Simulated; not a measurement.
# Br2 (bromine) at 4 levels

We compute a comparison of 4 runs (BHLYP/STO-3G, PBE/STO-3G, r2SCAN0/STO-3G, UMP2/STO-3G) of Br2 (bromine). 

The results are computed with an electronic-structure code.

31 further runs of the same task are left out: 10 that didn't finish, 21 set aside as unsound or not needed.

**What is known from experiment.**

Measured properties of the free Br₂ molecule

All values concern gaseous Br₂, and all except those from [15] are compiled in reference works. The equilibrium bond length of the ground state, from molecular spectroscopy, is 228.10 pm [2]. The rotational constants are Bₑ = 0.082107 cm⁻¹ and B₀ = 0.081948 cm⁻¹ [6]. For ⁷⁹Br₂ the harmonic wavenumber ωₑ is 325.321 cm⁻¹ from molecular spectroscopy [2] and 325.26 ± 0.1 cm⁻¹ from resonance Raman scattering of the gas [7]. Another compiled harmonic value is 323.2 cm⁻¹ [8]. The isotopologue matters at this level, since ωₑ of ⁷⁹Br⁸¹Br lies about 2 cm⁻¹ below that of ⁷⁹Br₂.

The spectroscopic dissociation energy D₀ is 1.9707 eV [2]. Spin-orbit coupling stabilises the separated atoms more than the molecule and lowers this energy by roughly 0.3 eV, which is decisive for a calculation that omits it; zero-point motion takes off a further 0.02 eV. At 298 K the bond dissociation energy is given as 46.1 kcal/mol [1] and 193 kJ/mol [3], which agree after conversion.

The formation enthalpy of the gas is 30.91 kJ/mol at 298 K, relative to liquid bromine [4], and 10.922 ± 0.03 kcal/mol at 0 K [5], where the stable element is solid. Both therefore include the cohesion of a condensed phase.

The first ionisation potential is 10.52 eV [12], and the average dipole polarizability is 7.02 × 10⁻²⁴ cm³ [11].

Two Rydberg states were reached from the ground state by (2+1) REMPI in a supersonic jet in helium, at a rotational temperature of about 25 K. The v = 1 level of [²Π₁/₂]c 5d; 0g⁺ was excited at a two-photon energy of about 81405 cm⁻¹ [15]. For the v = 2 level of [²Π₃/₂]c 6d; 0g⁺ the one-photon energy was 40666.5 cm⁻¹ [15], and the transition takes two such photons. These are energies of single vibronic levels, not vertical excitation energies.

Two other bond lengths are 2.284 Å [10] and an average length of 2.286 Å [9]; the equilibrium length above is the one to compare with a calculated energy minimum.

The electron affinity is less certain. It is given as 2.6 eV [14] and 2.53 eV [13], the latter an older value that later measurements place slightly lower.

An absorption maximum of 483 nm is given for ⁷⁹Br₂ [7]. It belongs to the ³Π(0u⁺) component and is not the maximum of the visible band as a whole, which lies near 415 nm.

Sources

[1] a printed reference work, on bond dissociation energies of gaseous molecules
[2] a printed reference work, on vibration-rotation spectra and constants of diatomic molecules
[3] a printed reference work, on chemical bond energies of small molecules
[4] a printed reference work, on standard thermodynamic data and third law
[5] a printed reference work, on enthalpies of formation of small gas molecules
[6] a printed reference work, on rotational constants and moments of inertia of molecules
[7] a printed reference work, on resonance Raman spectroscopy of diatomic species
[8] a printed reference work, on vibrational spectra and constants of diatomic molecules
[9] a printed reference work, on bond lengths and bond energies of small molecules
[10] a printed reference work, on preparation and properties of halogen fluorides
[11] a printed reference work, on average electric dipole polarizabilities of molecules
[12] a printed reference work, on ionic radii, ionisation potentials and electron affinities
[13] a printed reference work, on electron affinities and ionization energies of molecules
[14] a printed reference work, on molecular dipole moments, polarizabilities and electron affinities
[15] "Predissociation Dynamics of Br2 in the [2Π1/2]c5d; 0g+ and [2Π3/2]c6d; 0g+ Rydberg States by Velocity Map Imaging Study" (2022, doi:10.1021/acsomega.2c02921)

This is context; the session makes no direct comparison.

### Step 1. The structure to begin with

The species is Br2 (2 atoms), meant as a singlet with charge 0. As SMILES, `BrBr`. The Br2–Br1 distance was set to 2.852 Å, away from the relaxed value.

Bond lengths: Br1–Br2 2.852 Å.

### Step 2. The energy at BHLYP/STO-3G (run 1)

Contents of in.yaml:

```yaml
crystal:
  periodic: [false, false, false]
  atoms:
    - symbol: Br
      position_ang: [1.459441, -0.488075, 0.747765]
    - symbol: Br
      position_ang: [-0.972980, 0.325390, -0.498520]
basis:
  gaussian:
    orbitals: STO-3G
hamiltonian:
  xc: {name: BHLYP}
accuracy: high
```

On the command line:

```
$ dft run in.yaml --threads 1 --pin off --max-ram 3480MiB --events-out events.jsonl --progress --plain --runs-dir runs
```

The program printed:

```text
Warning: RAYON_NUM_THREADS=1 ignored (pool sized by the plan → 1); use --threads N
Functional definition: BHLYP
  name "BHLYP"
  parameter a = 0.5
  exchange = (1 - a)*b88_x + a*exact_x
  correlation = lyp_c
417 factors; integrals over basis functions are off by at most 8.9e-9 eV
mean field evaluation 1: about -138564.8997 eV, gradient 1.1e0 eV
mean field evaluation 2: about -138564.9067 eV, gradient 4.2e-2 eV
mean field evaluation 4: about -138564.9137 eV, gradient 5.8e-4 eV
mean field evaluation 8: about -138564.9137 eV, gradient 6.0e-6 eV
mean field -138564.91367046 eV, -5092.1666547177 hartree, gradient 3.0e-9 eV, S^2 0.000000; 0 other end points of the search recorded, 0 dependent functions left out
reference -138564.91368610 eV, -5092.1666552922 hartree; 35, 35 occupied and 1, 1 virtual orbitals, 417 factors
Total energy: -138564.91368610 eV, -5092.1666552922 hartree
```

Wall time 1 s (1 thread of Arm Neoverse V2, shared host); peak memory 0.1 GiB.

### Step 3. The energy at PBE/STO-3G (run 2)

Contents of job.yaml:

```yaml
crystal:
  periodic: [false, false, false]
  atoms:
    - {symbol: Br, position_ang: [1.459441, -0.488075, 0.747765]}
    - {symbol: Br, position_ang: [-0.972980, 0.325390, -0.498520]}
basis:
  gaussian: {orbitals: STO-3G}
hamiltonian: {xc: {name: PBE}}
accuracy: high
```

On the command line:

```
$ dft run job.yaml --threads 1 --pin off --max-ram 3480MiB --events-out events.jsonl --progress --plain --runs-dir runs
```

The program printed:

```text
Warning: RAYON_NUM_THREADS=1 ignored (pool sized by the plan → 1); use --threads N
Functional definition: PBE
  name "PBE"
  parameter kappa = 0.804
  parameter beta = 0.06672455060314922
  exchange = pbe_x(kappa = kappa, mu = beta*pi^2/3)
  correlation = pbe_c(beta = beta)
417 factors; integrals over basis functions are off by at most 8.9e-9 eV
mean field evaluation 1: about -138535.1049 eV, gradient 1.3e0 eV
mean field evaluation 2: about -138535.1150 eV, gradient 6.4e-1 eV
mean field evaluation 4: about -138535.0973 eV, gradient 5.3e-2 eV
mean field evaluation 8: about -138535.0973 eV, gradient 5.2e-5 eV
mean field evaluation 16: about -138530.7207 eV, gradient 5.5e-1 eV
mean field -138535.09729205 eV, -5091.0709230214 hartree, gradient 2.2e-10 eV, S^2 0.000000; 0 other end points of the search recorded, 0 dependent functions left out
reference -138535.09729331 eV, -5091.0709230676 hartree; 35, 35 occupied and 1, 1 virtual orbitals, 417 factors
Total energy: -138535.09729331 eV, -5091.0709230676 hartree
```

Wall time 1.1 s (1 thread of Arm Neoverse V2, shared host); peak memory 0.093 GiB.

Run 3 isn't shown in full; the table further down has it.

### Step 4. The energy at UMP2/STO-3G (run 4)

Contents of run.yaml:

```yaml
crystal:
  periodic: [false, false, false]
  atoms:
    - symbol: Br
      position_ang: [1.459441, -0.488075, 0.747765]
    - symbol: Br
      position_ang: [-0.972980, 0.325390, -0.498520]
basis:
  gaussian:
    orbitals: STO-3G
correlation:
  method: mp2
  frozen_orbitals: {Br: 9}
accuracy: high
magnetization:
  spin_polarized: true
  initial_magnetization: 0
```

On the command line:

```
$ dft run run.yaml --threads 1 --pin off --max-ram 3480MiB --events-out events.jsonl --progress --plain --runs-dir runs
```

The program printed (excerpt; [...] marks lines left out):

```text
Warning: RAYON_NUM_THREADS=1 ignored (pool sized by the plan → 1); use --threads N
Functional definition: HF
  name "HF"
[...]
417 factors; integrals over basis functions are off by at most 8.9e-9 eV
[...]
mean field -138486.48953586 eV, -5089.2846209288 hartree, gradient 9.7e-9 eV, S^2 0.750981; 12 other end points of the search recorded, 0 dependent functions left out
18 core orbitals not correlated: weight in the atoms' cores, before any rotation towards them, 1.000 or more for the frozen orbitals, at most 0.000 for the correlated occupied ones
reference -138486.48953586 eV, -5089.2846209288 hartree; 17, 17 occupied and 1, 1 virtual orbitals, 417 factors
second order -0.07080273 eV of doubles, -0.00000000 eV of singles
Total energy: -138486.56033859 eV, -5089.2872228810 hartree
```

Wall time 1.1 s (1 thread of Arm Neoverse V2, shared host); peak memory 0.1 GiB.

### Step 5. Overview of the runs

```tsv
run	level	frozen core orbitals	energy (Eh)	wall time
1	BHLYP/STO-3G	–	-5092.166655	1 s
2	PBE/STO-3G	–	-5091.070923	1.1 s
3	r2SCAN0/STO-3G	–	-5092.261320	2.6 s
4	UMP2/STO-3G	18	-5089.287223	1.1 s
```

### Step 6. What came out

```
                                           quantity           value
                                run 4: total energy  -5089.28722 Eh
run 4: correlation energy (18 core orbitals frozen)        -2.6 mEh
           run 4: ⟨S²⟩ of the reference determinant           0.751
```

Totals of different functionals can't be ranked against each other. In runs 1, 2, 3, 4 the basis is minimal, so the values are rough. Spin contamination of the reference: run 4 ⟨S²⟩ = 0.75. Where it is this large, the reference is a mixture of spin states, and values that rest on it are in doubt. All runs together took 5.9 s, the longest 2.6 s.
